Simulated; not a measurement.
# BrF: geometry and frequencies at several levels

Aim: geometry and frequencies at several levels, for BrF, with the cost of each level.

Computed with an electronic-structure code (the levels named in each step, unless a step's input says otherwise).

## (1) The system as given

Bond lengths: F1–Br2 1.799 Å.

Structure file:

```xyz
2

F     0.0000    0.0000    0.0000
Br    0.0000    0.0000    1.7994
```

## (2) A rough first relaxation, PBE-D4/def2-SVP

The input, input.yaml:

```yaml
crystal:
  periodic: [false, false, false]
  atoms:
    - { symbol: F, position_ang: [0.0, 0.0, 0.0] }
    - { symbol: Br, position_ang: [0.0, 0.0, 1.79939] }
basis:
  gaussian: { orbitals: def2-SVP }
hamiltonian:
  xc: pbe
  dispersion: d4
relax:
  f_tol: 0.03
  max_steps: 200
```

Started as:

```sh
> dft run input.yaml --threads 2 --pin off --max-ram 5120MiB --backend cpu --events-out ev --progress --plain --runs-dir out
```

The runs that follow: Relaxation, PBE0-D4/def2-TZVPP; Frequencies, PBE0-D4/def2-TZVPP; Relaxation, PBE-D4/def2-TZVPP; Frequencies, PBE-D4/def2-TZVPP; Relaxation, r2SCAN-D4/def2-TZVPP; Frequencies, r2SCAN-D4/def2-TZVPP; Relaxation, B3LYP-D4/def2-TZVPP; Frequencies, B3LYP-D4/def2-TZVPP; Relaxation, B2PLYP/def2-TZVPP; Frequencies, B2PLYP/def2-TZVPP.

Before running it: what results should come out? Wanted: F1–Br2 at B2PLYP/def2-TZVPP; frequencies at B2PLYP/def2-TZVPP.

As calculated:

| quantity | value |
| --- | --- |
| F1–Br2 at B2PLYP/def2-TZVPP | 1.769 Å |
| frequencies at B2PLYP/def2-TZVPP | 674 cm⁻¹ |

The F–Br distance spreads over 0.033 Å, from PBE0-D4/def2-TZVPP (shortest) to PBE-D4/def2-TZVPP. A measured dipole moment of BrF is 1.422 D (Liu, Meijer, Perez-Rios, Phys. Chem. Chem. Phys. 22 (2020) 24191); the calculated 1.45 D misses it by +2.0 %. That is B2PLYP/def2-TZVPP. No mode is imaginary, so the geometry is a minimum.

**Sources of the measured values.**

All values here are compiled ones for gaseous BrF, better suited to checking a calculation broadly than to fine tests.

The bond length is given as 1.76 Å, mainly from molecular spectroscopy [4], and as 1.7556 Å [5]. The second is an older value, slightly below the usual equilibrium length of 1.76 Å, so its last two digits should carry little weight.

The bond dissociation energy is 59.4 kcal/mol at 298 K [9]. The same figure recurs elsewhere [10][11] and counts once; it is old, and some later compilations give more. A static calculation without spin-orbit coupling should come out roughly 4 kcal/mol higher, mostly because of the splitting in atomic bromine. Zero-point energy, about 1 kcal/mol, is nearly cancelled by the thermal correction to 298 K.

The formation enthalpy is −58.6 kJ/mol at 298.15 K [1], −12.1 ± 0.4 kcal/mol (about −51 kJ/mol) at 0 K [3], and −93.8 kJ/mol in another compilation [2]. The first two agree once the heat content of the elements, chiefly condensed bromine, is allowed for. Combined with the enthalpies of the gaseous atoms, −58.6 kJ/mol also reproduces the dissociation energy above, whereas −93.8 kJ/mol would require a bond stronger by some 35 kJ/mol and is doubtful.

The dipole moment is listed as 1.42 D [6] and 1.29 D [7]. The lower figure is an old microwave value, and later measurements support the higher.

The ⁷⁹Br quadrupole coupling is 1089.0 MHz in magnitude [8], an old value that tests the size of the computed field gradient but not its sign.

Sources

[1] a printed reference work, on standard electrode potentials and thermochemical data tables
[2] a printed reference work, on standard thermodynamic properties of inorganic substances
[3] a printed reference work, on enthalpies of formation of small gas molecules
[4] a printed reference work, on bond energies and bond lengths of simple molecules
[5] a printed reference work, on bond force constants and lengths of diatomic molecules
[6] a printed reference work, on molecular shape, bond polarity and dipole moments
[7] a printed reference work, on preparation and properties of halogen fluorides
[8] a printed reference work, on nuclear quadrupole coupling in diatomic halides
[9] a printed reference work, on bond dissociation energies of gaseous molecules
[10] a printed reference work, on lone pairs, electronegativity and diatomic bond energies
[11] a printed reference work, on thermodynamic properties of gaseous interhalogen compounds

Liu, Meijer, Perez-Rios, Phys. Chem. Chem. Phys. 22 (2020) 24191 reports, for the gas of BrF: dipole moment 1.422 D.

Time and hardware: 11 timed runs behind this (inputs of 2 atoms) took 0.99 to 25 s of wall time each (median 5.6 s), on 2 threads of Intel Xeon Platinum 8375C (Ice Lake) or Intel Xeon at 2.7 GHz. For example: PBE-D4/def2-TZVPP relaxation, 3.2 s; B3LYP-D4/def2-TZVPP relaxation, 4 s; PBE0-D4/def2-TZVPP vibrational analysis, 5.6 s; PBE-D4/def2-TZVPP vibrational analysis, 6.6 s; r2SCAN-D4/def2-TZVPP vibrational analysis, 8.6 s; B2PLYP/def2-TZVPP vibrational analysis, 25 s. This isn't a like-for-like benchmark. The hosts were shared, so the times are rough. The program was a development build.
